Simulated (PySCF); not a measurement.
# One shape, several levels: doublet [SO3]−

Aim: a comparison of 6 runs (U-revPBE/6-311+G**, UBLYP/6-311+G**, UPBE/6-311+G**, USVWN5/6-311+G**, UTPSS/6-311+G**, UCCSD(T)/6-311+G**) of doublet [SO3]−. Input form: a Python script.

Program for the calculation: PySCF 2.14.0.

2 further runs of the same task are left out: 2 set aside as unsound or not needed.

**What is known from experiment.**

Sulfur trioxide, SO₃, free molecule

The free SO₃ molecule is planar with D₃h symmetry, its three equivalent S–O bonds having strong multiple-bond character and a length of 1.4198 Å from infrared spectroscopy, a compiled value [8]. Removing one oxygen atom to leave SO₂ takes 342.7 kJ/mol in a reference compilation [7]. A static well depth exceeds the zero-kelvin dissociation energy by roughly 14 kJ/mol, the zero-point energy lost when the bond breaks.

For formation of the gas from the elements, reference works give enthalpies of −94.6 kcal/mol at 298.16 K [1], −94.39 kcal/mol at 298.15 K [2] and −395.4 kJ/mol [3]; these agree to within about 1 kJ/mol. The compiled standard molar entropy of the gas is 256.65 J/(mol K) at 298.15 K [4].

The electrons are firmly held, with a compiled first ionisation energy of 12.82 eV [6]. The oxygen atoms are only weakly basic: the compiled proton affinity is 588.3 kJ/mol [5], well below that of water.

The asymmetric stretch ν₃ is represented by an infrared band at 1396 cm⁻¹, assigned to SO₃ in an SO₂-containing mixed ice irradiated with soft X-rays at 50 K [9]. The same table also lists the band for unirradiated ice at 90 K [9], which makes its assignment to an irradiation product uncertain. It belongs in any case to a molecule in ice, and is a poor reference for the free molecule.

Sources

[1] a printed reference work, on thermodynamic properties and molecular dipole moments tables
[2] a printed reference work, on heats and free energies of formation of compounds
[3] a printed reference work, on standard thermodynamic properties of inorganic and organic substances
[4] a printed reference work, on thermochemical data of inorganic oxides and sulfates
[5] a printed reference work, on gas-phase proton affinities of small molecules
[6] a printed reference work, on ionisation energies of gas-phase atoms and small molecules
[7] a printed reference work, on melting points, boiling points and bond dissociation energies
[8] a printed reference work, on gas-phase molecular structures of inorganic molecules
[9] "The effect of broadband soft X-rays in SO2-containing ices: Implication on the photochemistry of ices towards young stellar objects" (2015, arXiv:1509.00237)

The runs below aren't set against these values.

### Step 1. The system as given

The species is [SO3]− (4 atoms), meant as a doublet with charge -1. As SMILES of the parent species, `O=S(=O)=O`. The shape is that of a PBE0-D4/def2-TZVP optimisation. That shape belongs to the parent species and isn't relaxed for this state.

Bond lengths: O1–S2 1.419 Å, S2–O3 1.419 Å, S2–O4 1.419 Å. Angles: O1–S2–O3 120.0°, O1–S2–O4 120.0°, O3–S2–O4 120.0°.

### Step 2. A single-point energy at U-revPBE/6-311+G(d,p) (run 1)

calc.py reads:

```python
from pyscf import gto, dft

mol = gto.M(
    atom=[
    ('O', (-1.121570, -0.684610, 0.536720)),
    ('S', (0.000010, -0.000030, -0.000040)),
    ('O', (1.308940, -0.327680, 0.440460)),
    ('O', (-0.187380, 1.012320, -0.977150)),
],
    spin=1,
    basis='6-311+g**',
    verbose=3,
    max_memory=1860,
    charge=-1,
)

calc0 = dft.UKS(mol)
calc0.xc = 'revpbe'
calc0.conv_tol = 1e-10
calc0.grids.level = 5
calc0.kernel()
if not calc0.converged:
    calc0 = calc0.newton().run(calc0.mo_coeff, calc0.mo_occ)

energy = calc0.e_tot
print('Final energy', energy)
```

Launch:

```bash
OMP_NUM_THREADS=1 python calc.py
```

Standard output:

```text
WARN: HOMO -0.128807107812002 >= LUMO -0.128807107812004

converged SCF energy = -623.737178585611  <S^2> = 0.75246087  2S+1 = 2.0024594
Final energy -623.7371785856108
```

It took 26 s on 1 thread of Arm Neoverse V1, shared host; peak memory 0.49 GiB.

### Step 3. The energy at UBLYP/6-311+G(d,p) (run 2)

mol.xyz reads:

```xyz
4

O     -1.121570    -0.684610     0.536720
S      0.000010    -0.000030    -0.000040
O      1.308940    -0.327680     0.440460
O     -0.187380     1.012320    -0.977150
```

input.py reads:

```python
from pyscf import gto, dft

system = gto.M(
    atom='mol.xyz',
    basis='6-311+g**',
    verbose=4,
    spin=1,
    max_memory=1860,
    charge=-1,
)

calc0 = dft.UKS(system)
calc0.xc = 'blyp'
calc0.conv_tol = 1e-10
calc0.grids.level = 5
calc0.kernel()
if not calc0.converged:
    calc0 = calc0.newton().run(calc0.mo_coeff, calc0.mo_occ)

e_final = calc0.e_tot
print('E(%s) = %.9f' % ('BLYP', e_final))
```

Launch:

```bash
OMP_NUM_THREADS=1 python input.py
```

Standard output:

```text
PySCF version 2.14.0

[... 55 lines left out ...]
WARN: HOMO -0.125273460906723 >= LUMO -0.125273460906719
[... 50 lines left out ...]
converged SCF energy = -623.857937326567  <S^2> = 0.75180462  2S+1 = 2.0018038
E(BLYP) = -623.857937327
```

Wall time 26 s (1 thread of Arm Neoverse V1, shared host); peak memory 0.49 GiB.

Runs 3 to 5 aren't shown in full; the table further down has their settings and results.

### Step 4. The energy at UCCSD(T)/6-311+G(d,p) (run 6)

start.xyz reads:

```xyz
4

O     -1.121570    -0.684610     0.536720
S      0.000010    -0.000030    -0.000040
O      1.308940    -0.327680     0.440460
O     -0.187380     1.012320    -0.977150
```

calc.py reads:

```python
from pyscf import gto, scf, cc

mol = gto.M(
    atom='start.xyz',
    spin=1,
    verbose=3,
    max_memory=1860,
    basis='6-311+g**',
    charge=-1,
)

mf = scf.UHF(mol)
mf.conv_tol = 1e-10
mf.kernel()
if not mf.converged:
    mf = mf.newton().run(mf.mo_coeff, mf.mo_occ)

mycc = cc.CCSD(mf, frozen=8)
mycc.kernel()
e_t = mycc.ccsd_t()
etot = mycc.e_tot + e_t
print('E(%s) = %.9f' % ('CCSD(T)', etot))
```

Launch:

```bash
OMP_NUM_THREADS=1 python calc.py
```

Standard output:

```text
converged SCF energy = -622.053616174428  <S^2> = 0.76899375  2S+1 = 2.0189044
E(UCCSD) = -622.7830534272425  E_corr = -0.7294372528141811
UCCSD(T) correction = -0.0277219342875742
E(CCSD(T)) = -622.810775362
```

Wall time 5.7 min (1 thread of Arm Neoverse V1, shared host); peak memory 2.6 GiB.

### Step 5. Overview of the runs

```
run               level  integration grid  frozen core orbitals  energy (Eh)  HOMO energy (eV)  LUMO energy (eV)   ⟨S²⟩  wall time
  1  U-revPBE/6-311+G**                 5                     –  -623.737179              2.11              2.78  0.752       26 s
  2     UBLYP/6-311+G**                 5                     –  -623.857937              2.10              2.64  0.752       26 s
  3      UPBE/6-311+G**                 5                     –  -623.491788              2.03              2.70  0.752       26 s
  4    USVWN5/6-311+G**                 5                     –  -620.961955              1.88              2.40  0.751       17 s
  5     UTPSS/6-311+G**                 5                     –  -623.918556              2.14              2.79  0.753       65 s
  6  UCCSD(T)/6-311+G**                 –                     8  -622.810775             -0.98              5.63  0.769    5.7 min
```

### Step 6. What came out

| quantity | value |
| --- | --- |
| run 6: total energy | -622.81078 Eh |
| run 6: HOMO energy (Hartree–Fock orbitals) (highest over α and β) | -0.98 eV |
| run 6: LUMO energy (Hartree–Fock orbitals) (lowest over α and β) | 5.63 eV |
| run 6: correlation energy (8 core orbitals frozen) | -757.2 mEh |
| run 6: (T) correction | -27.72 mEh |
| run 6: ⟨S²⟩ of the reference determinant | 0.769 |
| run 6: T1 diagnostic | 0.018 |

What this shows: Totals of different functionals can't be ranked against each other. In runs 1, 2, 3, 4, 5 the HOMO lies above zero, so the outermost electron may be held by the basis alone. All runs together took 8.4 min, the longest 5.7 min.
